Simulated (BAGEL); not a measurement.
**A workflow on CH2O2 (SMILES O=CO)**

We compute a single-point energy (HF/def2-SVP), then the energy (NEVPT2(2,2)/def2-SVP), then the energy (CASPT2(2,2)/def2-SVP) of CH2O2. 

Program for the calculation: BAGEL 1.2.2.

1 further run of the same task is left out (set aside as unsound or not needed).

**Experimental background.**

The thermochemical, structural and electrical data below are compiled values for the gas; the vibrational bands come from ices.

The formation enthalpy from the elements at 298 K is −378.6 kJ/mol [1], and another reference work gives a standard gas-phase value of −378.7 kJ/mol [3]. At 0 K the values are −371.6 kJ/mol [1] and −371.4 kJ/mol [2]. The 0 K pair is the simpler target, but a static atomisation energy must first be lowered by the molecule's zero-point energy, roughly 90 kJ/mol. A compiled atomisation enthalpy of 481.4 kcal/mol [11] rests on an old heat of formation and lies about 4 kcal/mol below the modern 298 K value, so it should not serve as a benchmark.

The proton affinity is 742.0 kJ/mol [7]; the carbonyl oxygen is the favoured site of protonation. The first ionisation energy is 11.33 eV [4], which matches the known adiabatic threshold; a vertical calculation should come out higher.

The dipole moment is 1.41 D [10]. This is the size known for the more stable conformer, whose hydroxyl hydrogen points towards the carbonyl oxygen. The other conformer has a dipole more than twice as large, so the conformer must be checked before comparing.

Rotational spectroscopy gives A = 77512.23 MHz, B = 12055.1 MHz and C = 10416.15 MHz in the A-reduction [6]. A separate ground-state value, A₀ = 2.58548 cm⁻¹ [5], agrees with the first of these to within about 2 MHz.

An older structure, derived from the spectra of several isotopic species, has bond lengths of 1.202 Å for C=O, 1.343 Å for C–O, 1.097 Å for C–H and 0.972 Å for O–H [5]. The angles are 124.9° for O–C=O, 124.1° for H–C=O and 106.3° for C–O–H [5]. Disagreements of a few thousandths of an ångström with a computed equilibrium geometry carry little weight.

The vibrational bands are a guide to assignment rather than a test of free-molecule frequencies. In CO or CO₂ ice containing about 10% HCOOH, infrared transmission shows a C–O stretch at 1154 cm⁻¹, assigned to the monomer and strongest in CO₂ [8]. In a 1:1 ice with water at 15 K, the C–O stretch is placed at 1211 cm⁻¹ [9]. The first is the closer to the free molecule, where this mode lies near 1100 cm⁻¹; hydrogen bonding to water probably accounts for much of the difference.

The same water ice gives the C=O stretch at 1685 cm⁻¹, the C–H stretch at 2932 cm⁻¹ and a C–H bend at 1067 cm⁻¹ [9]. The C=O band overlaps the water bend and lies well below its usual gas-phase position, by roughly 90 cm⁻¹. A further band at 1380 cm⁻¹ is labelled an OH/CH stretch [9], though at that wavenumber it can only be a bending mode.

Sources

[1] a printed reference work, on atmospheric reaction rates and gas-phase formation enthalpies
[2] a printed reference work, on standard thermodynamic properties of substances
[3] a printed reference work, on standard thermodynamic properties of chemical substances
[4] a printed reference work, on gas-phase proton affinities and ionisation energies
[5] a printed reference work, on rotational constants and structures of polyatomic molecules
[6] a printed reference work, on rotational and centrifugal distortion constants of asymmetric rotors
[7] a printed reference work, on gas-phase proton affinities of small molecules
[8] "Infrared spectroscopy of HCOOH in interstellar ice analogues" (2007, arXiv:0705.0002)
[9] "Processing of formic acid-containing ice by heavy and energetic cosmic ray analogues" (2014, arXiv:1411.1991)
[10] a printed reference work, on gas-phase electric dipole moments of small molecules
[11] a printed reference work, on atomization energies and formation heats of organic molecules

This is context; the session makes no direct comparison.

## (1) The system as given

CH2O2 has 5 atoms, charge 0, and is taken as a singlet. As SMILES, `O=CO`. The shape is that of a PBE0-D4/def2-TZVP optimisation. This is one conformer, not always the lowest.

Bond lengths: O1–C2 1.194 Å, C2–O3 1.335 Å, C2–H4 1.099 Å, O3–H5 0.969 Å. Angles: O1–C2–O3 125.1°, O1–C2–H4 125.1°, O3–C2–H4 109.8°, C2–O3–H5 107.3°.

## (2) A single-point energy at HF/def2-SVP (density fitting with svp-jkfit) (run 1)

input.json

```json
{ "bagel" : [

{
  "title" : "molecule",
  "basis" : "svp",
  "df_basis" : "svp-jkfit",
  "angstrom" : true,
  "geometry" : [
    { "atom" : "O", "xyz" : [      -0.387137,      -0.425730,       1.205316 ] },
    { "atom" : "C", "xyz" : [      -0.230887,      -0.347240,       0.024016 ] },
    { "atom" : "O", "xyz" : [       0.456980,       0.613310,      -0.598030 ] },
    { "atom" : "H", "xyz" : [      -0.631777,      -1.055040,      -0.715054 ] },
    { "atom" : "H", "xyz" : [       0.792790,       1.214660,       0.083770 ] }
  ]
},

{
  "title" : "hf"
},

{
  "title" : "print",
  "file" : "orbitals.molden",
  "orbitals" : true
}

]}
```

On the command line:

```console
$ BAGEL_NUM_THREADS=1 BAGEL input.json > input.out
```

Log:

```text
* using 1 threads per process

  ===============================================================
  ===============================================================

  *** Geometry ***

  { "atom" : "O", "xyz" : [     -0.731583,     -0.804513,      2.277717 ] },
  { "atom" : "C", "xyz" : [     -0.436313,     -0.656188,      0.045384 ] },
  { "atom" : "O", "xyz" : [      0.863567,      1.158988,     -1.130113 ] },
  { "atom" : "H", "xyz" : [     -1.193886,     -1.993737,     -1.351256 ] },
  { "atom" : "H", "xyz" : [      1.498156,      2.295375,      0.158302 ] },

  Number of auxiliary basis functions:      265

  Since a DF basis is specified, we compute 2- and 3-index integrals:
    o Being stored without compression. Storage requirement is 0.006 GB

  Number of basis functions:       52
  Number of electrons      :       24

    * METHOD: MOLECULE                             0.05

  *** RHF ***

  === Nuclear Repulsion ===
    70.5521290566

      * DIIS with orbital gradients will be used.

  === RHF iteration (svp) ===
      0       -188.43844583          0.02895563           0.01
      1       -188.54883496          0.02015290           0.01
      2       -188.61768235          0.00238257           0.01
      3       -188.61902601          0.00133848           0.01
      4       -188.61942066          0.00029467           0.01
      5       -188.61947289          0.00015310           0.01
      6       -188.61948684          0.00005703           0.01
      7       -188.61948894          0.00001323           0.01
      8       -188.61948899          0.00000639           0.01
      9       -188.61948899          0.00000207           0.01
     10       -188.61948900          0.00000080           0.01
     11       -188.61948900          0.00000021           0.01
     12       -188.61948900          0.00000009           0.01
     13       -188.61948900          0.00000003           0.01
     14       -188.61948900          0.00000001           0.01
     15       -188.61948900          0.00000001           0.01
    * SCF iteration converged.

    * Permanent dipole moment:
           (   -0.205387,    -0.236693,     0.559017) a.u.

    * METHOD: HF                                   0.19

    * METHOD: PRINT                                0.00

  ===============================================================
```

Wall time 0.36 s (1 thread of Arm Neoverse V2, shared host); peak memory 0.15 GiB.

## (3) The energy at NEVPT2(2,2)/def2-SVP (density fitting with svp-jkfit) (run 2)

nevpt2.json

```json
{ "bagel" : [

{
  "title" : "molecule",
  "basis" : "svp",
  "df_basis" : "svp-jkfit",
  "angstrom" : true,
  "geometry" : [
    { "atom" : "O", "xyz" : [      -0.387137,      -0.425730,       1.205316 ] },
    { "atom" : "C", "xyz" : [      -0.230887,      -0.347240,       0.024016 ] },
    { "atom" : "O", "xyz" : [       0.456980,       0.613310,      -0.598030 ] },
    { "atom" : "H", "xyz" : [      -0.631777,      -1.055040,      -0.715054 ] },
    { "atom" : "H", "xyz" : [       0.792790,       1.214660,       0.083770 ] }
  ]
},

{
  "title" : "hf"
},

{
  "title" : "casscf",
  "nstate" : 1,
  "nact" : 2,
  "nclosed" : 11,
  "active" : [4, 19],
  "maxiter" : 200,
  "natocc" : true
},

{
  "title" : "nevpt2",
  "nstate" : 1,
  "nact" : 2,
  "nclosed" : 11,
  "active" : [4, 19],
  "maxiter" : 200,
  "natocc" : true,
  "ncore" : 3
},

{
  "title" : "print",
  "file" : "orbitals.molden",
  "orbitals" : true
}

]}
```

On the command line:

```console
$ BAGEL_NUM_THREADS=1 BAGEL nevpt2.json > nevpt2.out
```

Log:

```text
* using 1 threads per process

  ===============================================================
  ===============================================================

  *** Geometry ***

  { "atom" : "O", "xyz" : [     -0.731583,     -0.804513,      2.277717 ] },
  { "atom" : "C", "xyz" : [     -0.436313,     -0.656188,      0.045384 ] },
  { "atom" : "O", "xyz" : [      0.863567,      1.158988,     -1.130113 ] },
  { "atom" : "H", "xyz" : [     -1.193886,     -1.993737,     -1.351256 ] },
  { "atom" : "H", "xyz" : [      1.498156,      2.295375,      0.158302 ] },

  Number of auxiliary basis functions:      265

  Since a DF basis is specified, we compute 2- and 3-index integrals:
    o Being stored without compression. Storage requirement is 0.006 GB

  Number of basis functions:       52
  Number of electrons      :       24

    * METHOD: MOLECULE                             0.05

  *** RHF ***

  === Nuclear Repulsion ===
    70.5521290566

      * DIIS with orbital gradients will be used.

  === RHF iteration (svp) ===
      0       -188.43844583          0.02895563           0.01
      1       -188.54883496          0.02015290           0.01
      2       -188.61768235          0.00238257           0.01
      3       -188.61902601          0.00133848           0.01
      4       -188.61942066          0.00029467           0.01
      5       -188.61947289          0.00015310           0.01
[... 8 lines of this table left out ...]
     14       -188.61948900          0.00000001           0.01
     15       -188.61948900          0.00000001           0.01
    * SCF iteration converged.

    * Permanent dipole moment:
           (   -0.205387,    -0.236693,     0.559017) a.u.

    * METHOD: HF                                   0.19

  ---------------------------
      CASSCF calculation
  ---------------------------

    ==== Active orbitals : =====
         Orbital 4
         Orbital 19
    ============================

    * nstate   :      1
    * nclosed  :     11
    * nact     :      2
    * nvirt    :     39
  === CASSCF iteration (svp) ===

    * Using the second-order algorithm

      0  0      -188.61998065     1.44e-04      0.01

      1  0      -188.62673540     1.12e-03      0.05

      2  0      -188.63433280     1.93e-03      0.06

[... 19 lines of this table left out ...]

     13  0      -188.63766789     5.16e-09      0.05

    * Second-order optimization converged. *

     guess   0:   closed 1.                   open ..

  === FCI iteration ===

      0  0      -188.61931677     1.06e-01      0.00
      1  0      -188.63765672     1.98e-03      0.00
      2  0 *    -188.63766789     2.04e-15      0.00

     * ci vector, state   0, <S^2> = 0.0000
       2.     0.9962534527
       .2    -0.0864815469

    * METHOD: CASSCF                               0.81

    * freezing 3 orbitals

  === DF-NEVPT2 calculation ===

    * 3-index integral transformation done
    * assembly done

      NEVPT2 correlation energy:   -0.4722980483      0.04

          (+0)     -0.3638065797
          (+0)'    -0.0446535054
          (+1)     -0.0149879977
          (+1)'    -0.0000000000
          (+2)     -0.0006525263
          (-1)     -0.0422434179
          (-1)'     0.0000000000
          (-2)     -0.0059540213

      NEVPT2 total energy:       -189.1099659361

    * METHOD: NEVPT2                               0.06

    * METHOD: PRINT                                0.00

  ===============================================================
```

Wall time 1.2 s (1 thread of Arm Neoverse V2, shared host); peak memory 0.15 GiB.

## (4) A single-point energy at CASPT2(2,2)/def2-SVP (density fitting with svp-jkfit) (run 3)

job.json

```json
{ "bagel": [

{
  "title": "molecule",
  "basis": "svp",
  "df_basis": "svp-jkfit",
  "angstrom": "true",
  "geometry": [
    { "atom": "O", "xyz": [   -0.387137,   -0.425730,    1.205316 ] },
    { "atom": "C", "xyz": [   -0.230887,   -0.347240,    0.024016 ] },
    { "atom": "O", "xyz": [    0.456980,    0.613310,   -0.598030 ] },
    { "atom": "H", "xyz": [   -0.631777,   -1.055040,   -0.715054 ] },
    { "atom": "H", "xyz": [    0.792790,    1.214660,    0.083770 ] }
  ]
},
{ "title": "hf" },
{ "title": "casscf", "nstate": 1, "nact": 2, "nclosed": 11, "active": [4, 19], "maxiter": 200, "natocc": "true" },
{ "title": "print", "file": "orbitals.molden", "orbitals": "true" },
{ "title": "smith", "method": "caspt2", "ms": "true", "xms": "true", "sssr": "true", "shift": 0.2, "shift_imag": "true", "ncore": 3 }

]}
```

On the command line:

```console
$ BAGEL_NUM_THREADS=1 BAGEL job.json > job.out
```

Log:

```text
* using 1 threads per process

  ===============================================================
  ===============================================================

  *** Geometry ***

  { "atom" : "O", "xyz" : [     -0.731583,     -0.804513,      2.277717 ] },
  { "atom" : "C", "xyz" : [     -0.436313,     -0.656188,      0.045384 ] },
  { "atom" : "O", "xyz" : [      0.863567,      1.158988,     -1.130113 ] },
  { "atom" : "H", "xyz" : [     -1.193886,     -1.993737,     -1.351256 ] },
  { "atom" : "H", "xyz" : [      1.498156,      2.295375,      0.158302 ] },

  Number of auxiliary basis functions:      265

  Since a DF basis is specified, we compute 2- and 3-index integrals:
    o Being stored without compression. Storage requirement is 0.006 GB

  Number of basis functions:       52
  Number of electrons      :       24

    * METHOD: MOLECULE                             0.05

  *** RHF ***

  === Nuclear Repulsion ===
    70.5521290566

      * DIIS with orbital gradients will be used.

[... 6 lines left out ...]
    * SCF iteration converged.
[... 1 line left out ...]
    * Permanent dipole moment:
[... 27 lines left out ...]
    * Second-order optimization converged. *
[... 9 lines left out ...]
     * ci vector, state   0, <S^2> = 0.0000
[... 16 lines left out ...]
    * Zeroth order energy : state  0       -1.7628568586
[... 4 lines left out ...]
       #      aibj      arbs      arbi      airj      risj      airs      arst      rist         Etot      error   time
[... 2 lines left out ...]
       0  -0.36539  -0.00688  -0.04323  -0.01680  -0.00092  -0.03917  -0.00000  -0.00000   -0.4723959  0.0044816   0.02
       1  -0.36604  -0.00699  -0.04363  -0.01732  -0.00100  -0.04048  -0.00000  -0.00000   -0.4754601  0.0007880   0.02
       2  -0.36612  -0.00699  -0.04361  -0.01736  -0.00101  -0.04052  -0.00000  -0.00000   -0.4756104  0.0001584   0.02
       3  -0.36612  -0.00699  -0.04360  -0.01735  -0.00101  -0.04054   0.00000  -0.00000   -0.4756146  0.0000313   0.02
       4  -0.36612  -0.00699  -0.04360  -0.01735  -0.00101  -0.04054  -0.00000  -0.00000   -0.4756148  0.0000077   0.02
       5  -0.36612  -0.00699  -0.04360  -0.01735  -0.00101  -0.04054   0.00000  -0.00000   -0.4756148  0.0000018   0.02
       6  -0.36612  -0.00699  -0.04360  -0.01735  -0.00101  -0.04054   0.00000  -0.00000   -0.4756148  0.0000004   0.02

      ------------------------------------------------------------------------------------------------------------------

    * CASPT2 energy : state  0     -189.1149945412
        w/o shift correction       -189.1132827365
        reference weight              0.8835832564

    * METHOD: SMITH                                0.17

  ===============================================================
```

Wall time 1.4 s (1 thread of Arm Neoverse V2, shared host); peak memory 0.15 GiB.

## (5) Outcome

| quantity | value |
| --- | --- |
| run 1, HF/def2-SVP: total energy | -188.61949 Eh |
| run 1, HF/def2-SVP: dipole moment | 1.63 D |
| run 1, HF/def2-SVP: HOMO energy | -12.84 eV |
| run 1, HF/def2-SVP: LUMO energy | 4.72 eV |
| run 1, HF/def2-SVP: HOMO–LUMO gap | 17.56 eV |
| run 2, NEVPT2(2,2)/def2-SVP: total energy | -189.10997 Eh |
| run 3, CASPT2(2,2)/def2-SVP: total energy | -189.11499 Eh |
